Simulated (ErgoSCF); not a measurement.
# HO2 (hydroperoxy) at UHF/3-21G

Aim: the vertical electron affinity of HO2 (hydroperoxy) at UHF/3-21G, from 2 runs. 

Program for the calculation: ErgoSCF 3.8.

8 further runs of the same task are left out: 1 that didn't finish, 7 set aside as unsound or not needed.

**What is known from experiment.**

Laser magnetic resonance on the gaseous radical gives the rotational constants. An early determination, taken from a reference work, has A = 20.358 ± 0.003 cm⁻¹, B = 1.1179 ± 0.0008 cm⁻¹ and C = 1.0567 ± 0.0005 cm⁻¹ [3].

Matrix-isolation spectroscopy gives the vibrational fundamentals. A reference work lists the O–H stretch at 3414 cm⁻¹, the bend at 1389 cm⁻¹ and the O–O stretch at 1101 cm⁻¹ [8]. Infrared spectra of carbon-doped solid argon at 10 K, irradiated with vacuum-ultraviolet light, show a band at 1388.5 cm⁻¹ that is assigned to HOO and labelled ν₁ [7]. Its position is that of the bend, usually numbered ν₂. The O–H stretch needs the most care in a comparison: a harmonic calculation on the free molecule should lie higher by roughly 250 cm⁻¹, mostly through anharmonicity, with a matrix shift of some 20 cm⁻¹ included.

Electron spectroscopy of the gas gives a vertical ionisation energy of 11.5 eV for the outermost valence shell [1]. Another reference work gives a first ionisation energy of 11.35 ± 0.01 eV [2]. The lower figure is what would be expected of an adiabatic threshold, so the two need not conflict.

Thermochemical compilations give the enthalpy of formation of the gas from the elements. One evaluation has 15.2 kJ/mol at 0 K and 12.3 kJ/mol at 298 K [4]. An older 298 K value of 13.8 ± 3.3 kJ/mol [6] agrees with the latter within its uncertainty, whereas another old value, 22.2 ± 8 kJ/mol [5], is too high. Zero-point motion raises the 0 K enthalpy by roughly 15 kJ/mol over a purely electronic reaction energy, because the radical holds more zero-point energy than the H₂ and O₂ from which it is formed.

Sources

[1] a printed reference work, on molecular photoionization in astrophysics and aeronomy
[2] a printed reference work, on ionisation energies of gas-phase atoms and small molecules
[3] a printed reference work, on laser magnetic resonance spectra of gaseous free radicals
[4] a printed reference work, on gas-phase enthalpies of formation of atmospheric species
[5] a printed reference work, on heats of formation of free radicals
[6] a printed reference work, on standard thermodynamic properties of minerals and gases
[7] "Laboratory experiments on the low temperature formation of carbonaceous grains in the ISM" (2017, arXiv:1710.08445)
[8] a printed reference work, on vibrational frequencies of small inorganic molecules

This is context; the session makes no direct comparison.

## (1) The system as given

HO2 has 3 atoms, charge 0, and is taken as a doublet. SMILES: `[O]O`. The coordinates come from a PBE0-D4/def2-TZVP relaxation.

Bond lengths: O1–O2 1.309 Å, O2–H3 0.975 Å. Angles: O1–O2–H3 105.8°.

## (2) A single-point energy at UHF/3-21G

input.ego

```
# HO2, HF
set_nthreads(1)
molecule_inline
O   -0.67113623   1.78002752  -0.16752422
O   -0.46211363  -0.67916757  -0.32586437
H    1.13324986  -1.10085995   0.49338859
EOF
basis = "3-21G"
spin_polarization = 1
charge = 0
scf.output_mulliken_pop = 1
scf.max_number_of_iterations = 120
scf.use_diagonalization = 1
tmpdir = "."
run "HF"
```

The basis set 3-21G is read from a file made from the Basis Set Exchange's data (not shown).

Run with:

```
$ ergo input.ego
```

Standard output (excerpt; [...] marks lines left out):

```text
[...]
INSC SCF_general constructor, number of basis functions: 20
[...]
INSC Energy   1 =        -98.34012795628
[...]
INDE E_LUMO =          0.15936636691
[...]
INSC Energy  17 =       -149.34286833864  ( diff     -0.000000000002814 )
[...]
RESC CONVERGED after  17 iterations.
RESC FINAL ENERGY:       -149.34286833864
RESC FINAL <S2> =          0.75558451730
[...]
INSC SCF: dipole_moment_x [atomic units] =       0.75626047
INSC SCF: dipole_moment_y [atomic units] =      -0.29981791
INSC SCF: dipole_moment_z [atomic units] =       0.37731285
[...]
```

Run time: 1.2 s. Hardware: 1 thread of Arm Neoverse N1, shared host.

## (3) The singlet anion

job.ego

```
set_nthreads(1)
molecule_inline
O     -0.67113623     1.78002752    -0.16752422
O     -0.46211363    -0.67916757    -0.32586437
H      1.13324986    -1.10085995     0.49338859
EOF
charge = -1
scf.use_diagonalization = 1
scf.max_number_of_iterations = 120
basis = "3-21G"
tmpdir = "."
scf.output_mulliken_pop = 1
run "HF"
```

The basis set 3-21G is read from a file made from the Basis Set Exchange's data (not shown).

Run with:

```
$ ergo job.ego
```

Standard output (excerpt; [...] marks lines left out):

```text
[...]
INSC SCF_general constructor, number of basis functions: 20
[...]
INSC Energy   1 =       -101.11696825418
[...]
INDE E_LUMO =          0.55111820960
[...]
INSC Energy  13 =       -149.25308486987  ( diff     -0.000000000001620 )
[...]
RESC CONVERGED after  13 iterations.
RESC FINAL ENERGY:       -149.25308486987
[...]
INSC SCF: dipole_moment_x [atomic units] =       1.09360893
INSC SCF: dipole_moment_y [atomic units] =      -1.18863990
INSC SCF: dipole_moment_z [atomic units] =       0.46217292
[...]
```

Run time: 0.92 s. Hardware: 1 thread of Arm Neoverse N1, shared host.

## (4) Results

At UHF/3-21G:

```
                                         quantity          value
                        doublet HO2: total energy  -149.34287 Eh
                       doublet HO2: dipole moment         2.28 D
                                doublet HO2: ⟨S²⟩          0.756
                      singlet anion: total energy  -149.25308 Eh
vertical electron affinity (to the singlet anion)      -2.443 eV
```

The anion lies 2.44 eV (56 kcal/mol) above the neutral: the electron isn't bound at this level, and such a value depends on the basis. Without diffuse functions anions come out too high. Hartree–Fock misses the correlation that binds many anions. Mulliken charges (doublet HO2) run from -0.38 on O2 to +0.42 on H3; they depend strongly on the basis. Mulliken charges (singlet anion) run from -0.69 on O1 to +0.25 on H3; they depend strongly on the basis.
